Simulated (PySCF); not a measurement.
# CH₃I: a look at the electrons

Aim: take CH₃I and analyse its density (charges, bond critical points, surface potential), see where an electron leaves and enters and measure its response to a uniform field.

Computed with PySCF 2.14.0. Level: levels as typed in each script, gas phase, geometry from GFN2-xTB.

**1. Where the work starts**

SMILES `CI`, 5 atoms, charge 0, spin multiplicity 1.

Bond lengths: C1–I2 2.143 Å, C1–H3 1.083 Å, C1–H4 1.083 Å, C1–H5 1.083 Å. Angles: I2–C1–H3 108.2°, I2–C1–H4 108.2°, I2–C1–H5 108.2°, H3–C1–H4 110.7°, H3–C1–H5 110.7°, H4–C1–H5 110.7°.

Coordinates:

| atom | x (Å) | y (Å) | z (Å) |
| --- | --- | --- | --- |
| C1 | -1.8155 | 0.0000 | 0.0000 |
| I2 | 0.3274 | 0.0000 | 0.0000 |
| H3 | -2.1537 | -0.3365 | 0.9718 |
| H4 | -2.1537 | 1.0098 | -0.1945 |
| H5 | -2.1537 | -0.6734 | -0.7773 |

**2. Density, bond paths and surface potential (wB97X/def2-tzvp)**

Input file input.py:

```python
import numpy as np
from pyscf import gto, scf, dft
from pyscf.scf import atom_ks, atom_hf
from scipy.linalg import block_diag

def solve(mol, dm0=None, hcore=None):
    mf = (dft.UKS if mol.spin else dft.RKS)(mol, xc='wb97x')
    mf.grids.level = 3
    mf = mf.density_fit(auxbasis='def2-universal-jkfit')
    mf.conv_tol, mf.max_cycle = 1e-8, 80
    if hcore is not None:
        mf.get_hcore = lambda *args: hcore
    mf.kernel(dm0)
    if not mf.converged:
        mf = mf.newton().run(mf.mo_coeff, mf.mo_occ, max_cycle=30)
    assert mf.converged, 'SCF not converged'
    return mf

mol = gto.M(atom='''
C     -1.81554     0.00001     0.00000
I      0.32744     0.00000     0.00000
H     -2.15370    -0.33650     0.97177
H     -2.15370     1.00981    -0.19448
H     -2.15369    -0.67335    -0.77729
''', basis='def2-tzvp', ecp={'I': 'def2-tzvp'}, charge=0, spin=0, verbose=4)
mf = solve(mol)
mf.analyze()
# spherically averaged free atoms, for the promolecule
atom_ks.AtomSphAverageRKS.init_guess_by_vsap = lambda self, mol=None: self.init_guess_by_minao(mol)  # core potentials
atm = atom_ks.get_atm_nrks(mol, xc='wb97x')
pro = block_diag(*[(atm[a[0]][2] * atm[a[0]][3]) @ atm[a[0]][2].T for a in mol._atom])
np.savez('result.npz', e=mf.e_tot, c=mf.mo_coeff, occ=mf.mo_occ, eps=mf.mo_energy, pro=pro, dip=mf.dip_moment(verbose=0), s2=mf.spin_square()[0])
```

Launch:

```sh
$ OMP_NUM_THREADS=1 python input.py
```

**4. Removing and adding an electron (wB97X/def2-tzvp)**

Input file input.py:

```python
import numpy as np
from pyscf import gto, scf, dft
from pyscf.scf import atom_ks, atom_hf
from scipy.linalg import block_diag

def solve(mol, dm0=None, hcore=None):
    mf = (dft.UKS if mol.spin else dft.RKS)(mol, xc='wb97x')
    mf.grids.level = 3
    mf = mf.density_fit(auxbasis='def2-universal-jkfit')
    mf.conv_tol, mf.max_cycle = 1e-8, 80
    if hcore is not None:
        mf.get_hcore = lambda *args: hcore
    mf.kernel(dm0)
    if not mf.converged:
        mf = mf.newton().run(mf.mo_coeff, mf.mo_occ, max_cycle=30)
    assert mf.converged, 'SCF not converged'
    return mf

mol = gto.M(atom='''
C     -1.81554     0.00001     0.00000
I      0.32744     0.00000     0.00000
H     -2.15370    -0.33650     0.97177
H     -2.15370     1.00981    -0.19448
H     -2.15369    -0.67335    -0.77729
''', basis='def2-tzvp', ecp={'I': 'def2-tzvp'}, charge=0, spin=0, verbose=4)
mf = solve(mol)
out = dict(e0=mf.e_tot, dm0=mf.make_rdm1(), c=mf.mo_coeff, occ=mf.mo_occ, eps=mf.mo_energy)
for name, dq, spin in [('cation', 1, 1)]:
    ion = mol.copy().set(charge=mol.charge + dq, spin=spin).build()
    mi = solve(ion)
    if spin and dq > 0 and mol.nao < 130:
        c, _, stable, _ = mi.stability(return_status=True)
        if not stable:
            mi = solve(ion, mi.make_rdm1(c, mi.mo_occ))
    print(name, 'vertical energy change / eV', (mi.e_tot - mf.e_tot) * 27.211386)
    out.update({'e_' + name: mi.e_tot, 'dm_' + name: mi.make_rdm1(), 's2_' + name: mi.spin_square()[0], 'eps_' + name: mi.mo_energy, 'occ_' + name: mi.mo_occ})
# spherically averaged free atoms, for the promolecule
atom_ks.AtomSphAverageRKS.init_guess_by_vsap = lambda self, mol=None: self.init_guess_by_minao(mol)  # core potentials
atm = atom_ks.get_atm_nrks(mol, xc='wb97x')
pro = block_diag(*[(atm[a[0]][2] * atm[a[0]][3]) @ atm[a[0]][2].T for a in mol._atom])
np.savez('result.npz', pro=pro, **out)
```

**5. Response to an electric field (wB97X/def2-tzvp)**

input.py: that of step 4 with these lines changed.

```diff
@@ -25,13 +25,10 @@
 ''', basis='def2-tzvp', ecp={'I': 'def2-tzvp'}, charge=0, spin=0, verbose=4)
+field = np.array([0.004, 0.0, 0.0])  # atomic units
+mol.set_common_orig(mol.atom_charges() @ mol.atom_coords() / mol.atom_charges().sum())
 mf = solve(mol)
-out = dict(e0=mf.e_tot, dm0=mf.make_rdm1(), c=mf.mo_coeff, occ=mf.mo_occ, eps=mf.mo_energy)
-for name, dq, spin in [('cation', 1, 1)]:
-    ion = mol.copy().set(charge=mol.charge + dq, spin=spin).build()
-    mi = solve(ion)
-    if spin and dq > 0 and mol.nao < 130:
-        c, _, stable, _ = mi.stability(return_status=True)
-        if not stable:
-            mi = solve(ion, mi.make_rdm1(c, mi.mo_occ))
-    print(name, 'vertical energy change / eV', (mi.e_tot - mf.e_tot) * 27.211386)
-    out.update({'e_' + name: mi.e_tot, 'dm_' + name: mi.make_rdm1(), 's2_' + name: mi.spin_square()[0], 'eps_' + name: mi.mo_energy, 'occ_' + name: mi.mo_occ})
+out = dict(dm0=mf.make_rdm1(), d0=mf.dip_moment(unit='AU'), e0=mf.e_tot)
+for name, sign in (('p', 1), ('m', -1)):
+    h = mf.get_hcore() + sign * np.einsum('x,xij->ij', field, mol.intor('int1e_r'))
+    mi = solve(mol, mf.make_rdm1(), h)
+    out.update({'dm' + name: mi.make_rdm1(), 'd' + name: mi.dip_moment(unit='AU'), 'e' + name: mi.e_tot})
 # spherically averaged free atoms, for the promolecule
```

(Steps that only read results are left out.)

**Question.** What will these runs give? Wanted: dipole moment; HOMO, LUMO; polarisability along the field.

The runs gave:

| quantity | value |
| --- | --- |
| dipole moment (wB97X/def2-tzvp) | 1.69 D |
| HOMO, LUMO (wB97X/def2-tzvp) | -9.55, 1.29 eV |
| polarisability along the field (wB97X/def2-tzvp) | 55.6 bohr³ |

At wB97X/def2-tzvp: The highest Hirshfeld charge is on H3, H4 and H5 (+0.05 e), the lowest on C1 (−0.14 e). A measured dipole moment of CH3I is 1.62 D (NIST CCCBDB Release 22 (SRD 101), experimental dipoles); the calculated 1.69 D misses it by +0.07 D. The geometry is from GFN2-xTB, and vibration is left out. All values hold at the given geometry, in the gas phase.

**Sources of the measured values.**

The most precise values here come from optical frequency comb Fourier transform spectroscopy of the vapour in a multipass cell at 296 K. A fit to the ν₄ band, the degenerate asymmetric C–H stretch, places its origin at 3060.07846 ± 0.00003 cm⁻¹ [1]. The hot band ν₃+ν₄−ν₃ has its origin at 3062.04686 ± 0.00005 cm⁻¹ [1]; it starts from a molecule already excited in ν₃, the C–I stretch, and so is not a fundamental. The same fits give A = 5.144014 ± 0.000002 and B = 0.25033919 ± 0.00000003 cm⁻¹ for the v₄ = 1 state, and A = 5.147074 ± 0.000009 and B = 0.24852518 ± 0.00000002 cm⁻¹ for v₃ = v₄ = 1 [1]. These are constants of vibrationally excited states; for the ground state, a reference work gives B₀ = 0.250217 cm⁻¹ [3], and the 7501.31 MHz of another [2] is the same value in other units. The symmetric stretch ν₁ is centred at 2971 cm⁻¹ in the comb spectrum [1], against a compiled 2953.2 cm⁻¹ [3]; Fermi resonance with 2ν₅, and the way it is allowed for, may explain the difference. The other compiled fundamentals are ν₂ = 1250.8, ν₃ = 533.2, ν₅ = 1438.2 and ν₆ = 882.7 cm⁻¹, with ν₄ at 3060.3 cm⁻¹ [3].

The remaining values are taken from reference works and are not offered as fine tests. The C–H bond length is listed as 1.100 ± 0.01 Å, a dated value that is probably too long, and the C–I length as 2.140 ± 0.005 Å, both from spectroscopy [4]; another reference work gives 2.132 Å for C–I [5]. The dipole moment is given as 1.62 D [7] and, in an older value, as 1.59 D [6]. An older mean polarisability is 7.29 × 10⁻²⁴ cm³ [13]. The first ionisation energy is listed as 9.538 eV [3], and photoelectron values are 9.54 eV (vertical, e orbital) and 9.55 eV (adiabatic, to the ²E₃/₂ cation) [8]; the order of the last two is not significant at this precision. The A–X absorption continuum peaks at 38600 cm⁻¹ [3]. The C–I bond strength is 239 kJ/mol [11], or about 2.5 eV, while an old thermochemical value of 2.33 eV [3] appears too low. Relative to a static calculation without spin–orbit coupling, the C–H stretching fundamentals lie roughly 4 % below the harmonic wavenumbers, and spin–orbit coupling lowers both the first ionisation energy and the C–I dissociation energy by roughly 0.3 eV, the latter being lowered by a further 0.2 eV or so by zero-point motion. The gas-phase enthalpy of formation is 14.4 kJ/mol [10] and the proton affinity 691.7 kJ/mol [9]. The ¹²⁷I quadrupole coupling constant in the gas is −1934 MHz, and −1929 MHz in the deuterated species [12].

Sources

[1] "Line Positions and Intensities of the {\nu}$_4$ Band of Methyl Iodide Using Mid-Infrared Optical Frequency Comb Fourier Transform Spectroscopy" (2020, arXiv:2007.03718)
[2] a printed reference work, on rotational energy levels of symmetric rotor molecules
[3] a printed reference work, on electronic states and constants of methyl halide molecules
[4] a printed reference work, on bond lengths and angles of small carbon compounds
[5] a printed reference work, on hydrolysis kinetics and structure of acyl halides
[6] a printed reference work, on direct reactions of metals with organic halides
[7] a printed reference work, on permittivity and dipole moments of gases
[8] a printed reference work, on ionization energies of small gas-phase molecules
[9] a printed reference work, on gas-phase proton affinities of small molecules
[10] a printed reference work, on standard thermodynamic properties of chemical substances
[11] a printed reference work, on naming, properties and preparation of alkyl halides
[12] a printed reference work, on iodine nuclear quadrupole resonance frequencies and coupling constants
[13] a printed reference work, on dielectric and polar properties of organic molecules

From NIST CCCBDB Release 22 (SRD 101), experimental dipoles, for the gas of CH3I: dipole moment 1.62 D.

Timing: 3 timed runs behind this (inputs of 5 atoms) took 9.4 to 80 s of wall time each, on one thread of Arm Neoverse V1. The hosts were shared with other jobs.
